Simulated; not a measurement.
**C₄H₇N: geometry**

Wanted for C₄H₇N: geometry.

Computed with an electronic-structure code (the levels named in each step, unless a step's input says otherwise).

### Step 1. The structure to begin with

Bond lengths: C1–C2 1.533 Å, C2–C3 1.531 Å, C2–C4 1.446 Å, C4–N5 1.143 Å, C1–H6 1.088 Å, C1–H7 1.088 Å, C1–H8 1.088 Å, C2–H9 1.098 Å, C3–H10 1.088 Å, C3–H11 1.088 Å, C3–H12 1.088 Å. Angles (14 of 19 angles, heavy atoms first): C1–C2–C3 111.6°, C1–C2–C4 109.4°, C3–C2–C4 109.5°, C2–C4–N5 179.4°, C1–C2–H9 109.4°, C3–C2–H9 109.4°, C4–C2–H9 107.4°, C2–C1–H6 110.3°, C2–C1–H7 109.8°, C2–C1–H8 110.8°, C2–C3–H10 110.8°, C2–C3–H11 109.9°, C2–C3–H12 110.3°, H6–C1–H7 108.7°.

Coordinates:

```xyz
12

C     0.6418   -1.5450   -0.2369
C    -0.1800   -0.2827   -0.5194
C    -1.6304   -0.4400   -0.0557
C     0.4236    0.8445    0.1559
N     0.8996    1.7296    0.7006
H     0.6454   -1.7626    0.8293
H     0.2096   -2.3927   -0.7639
H     1.6708   -1.4177   -0.5659
H    -0.1619   -0.0688   -1.5959
H    -2.1999    0.4646   -0.2573
H    -2.0981   -1.2705   -0.5799
H    -1.6662   -0.6385    1.0136
```

### Step 2. A rough first relaxation, PBE-D4/def2-SVP

File input.yaml:

```yaml
crystal:
  periodic: [false, false, false]
  atoms:
    - { symbol: C, position_ang: [0.64178, -1.54501, -0.23685] }
    - { symbol: C, position_ang: [-0.18002, -0.28271, -0.51942] }
    - { symbol: C, position_ang: [-1.63043, -0.44005, -0.05566] }
    - { symbol: C, position_ang: [0.42362, 0.8445, 0.15589] }
    - { symbol: "N", position_ang: [0.89962, 1.72958, 0.70059] }
    - { symbol: H, position_ang: [0.64545, -1.76264, 0.82929] }
    - { symbol: H, position_ang: [0.20959, -2.39272, -0.76388] }
    - { symbol: H, position_ang: [1.67081, -1.41773, -0.56593] }
    - { symbol: H, position_ang: [-0.16189, -0.06878, -1.59588] }
    - { symbol: H, position_ang: [-2.19995, 0.46461, -0.25728] }
    - { symbol: H, position_ang: [-2.09814, -1.27048, -0.57986] }
    - { symbol: H, position_ang: [-1.66616, -0.63851, 1.01362] }
basis:
  gaussian: { orbitals: def2-SVP }
hamiltonian:
  xc: pbe
  dispersion: d4
relax:
  f_tol: 0.03
  max_steps: 200
```

Launch:

```
> dft run input.yaml --threads 4 --pin off --max-ram 10240MiB --backend cpu --events-out ev --progress --plain --runs-dir out
```

After this run come: Relaxation, PBE0-D4/def2-TZVPP.

What does the calculation give? Wanted: C1–C2 at PBE0-D4/def2-TZVPP; C2–C3 at PBE0-D4/def2-TZVPP; C2–C4 at PBE0-D4/def2-TZVPP.

The runs gave:

| quantity | value |
| --- | --- |
| C1–C2 at PBE0-D4/def2-TZVPP | 1.528 Å |
| C2–C3 at PBE0-D4/def2-TZVPP | 1.528 Å |
| C2–C4 at PBE0-D4/def2-TZVPP | 1.460 Å |

A measured dipole moment of C4H7N is 4.0693 D (“Rotational spectroscopy, dipole moment and ^14N nuclear hyperfine structure of iso-propyl cyanide”, 2011, arxiv:1102.5675); the calculated 4.14 D misses it by +1.8 %. That is PBE0-D4/def2-TZVPP.

**Sources of the measured values.**

In iso-propyl cyanide a nitrile group, C≡N, is attached to a CH carbon that carries two equivalent methyl groups, so that the molecule has a mirror plane, which contains the a and c inertial axes. Its ground-state rotational constants, from Fourier-transform microwave spectra of a jet in neon and millimetre and submillimetre absorption in a gas cell, are A = 7940.877174(31), B = 3968.087775(27) and C = 2901.053223(22) MHz in the S-reduction [1]. Figures in parentheses here are one standard deviation in the last digits. Zero-point averaging separates these constants from equilibrium ones, usually by lowering them, and by far more than the quoted uncertainties.

The polar nitrile group lies close to the a axis, and Stark measurements in the jet give |μₐ| = 4.0219(50) D, limited mainly by the field calibration and in essential agreement with an earlier determination [1]. The c-component, 0.619(27) D, is less well determined because the a-component dominates all the Stark shifts; it disagrees with an earlier value of 1.4 D [1]. The two components combine to a total of 4.069(28) D [1], the b-component being zero by symmetry.

The field gradient at the nitrogen appears in the ¹⁴N quadrupole coupling constants, χₐₐ = −3.93838(23) and χ_bb = 2.11117(30) MHz, with χ_cc = 1.82721(24) MHz following from the zero trace; all refer to the inertial axes [1].

For removal of an electron, a reference work gives a first ionisation energy of 11.3 eV [2], a compiled value that is not a fine test.

Sources

[1] "Rotational spectroscopy, dipole moment and $^{14}$N nuclear hyperfine structure of $iso$-propyl cyanide" (2011, arXiv:1102.5675)
[2] a printed reference work, on ionisation energies and formation enthalpies of molecules

From “Rotational spectroscopy, dipole moment and ^14N nuclear hyperfine structure of iso-propyl cyanide”, 2011, arxiv:1102.5675, for the gas of C4H7N: dipole moment 4.0693 ± 0.0275 D.

Of two timed runs behind this (inputs of 12 atoms), the shorter needed 2.5 s of wall time and the longer 17 s, on 4 threads of Arm Neoverse V2 or Intel Xeon 6975P-C (Granite Rapids). Of these: PBE0-D4/def2-TZVPP relaxation, 17 s. The hosts were shared with other jobs. The program was a development build.
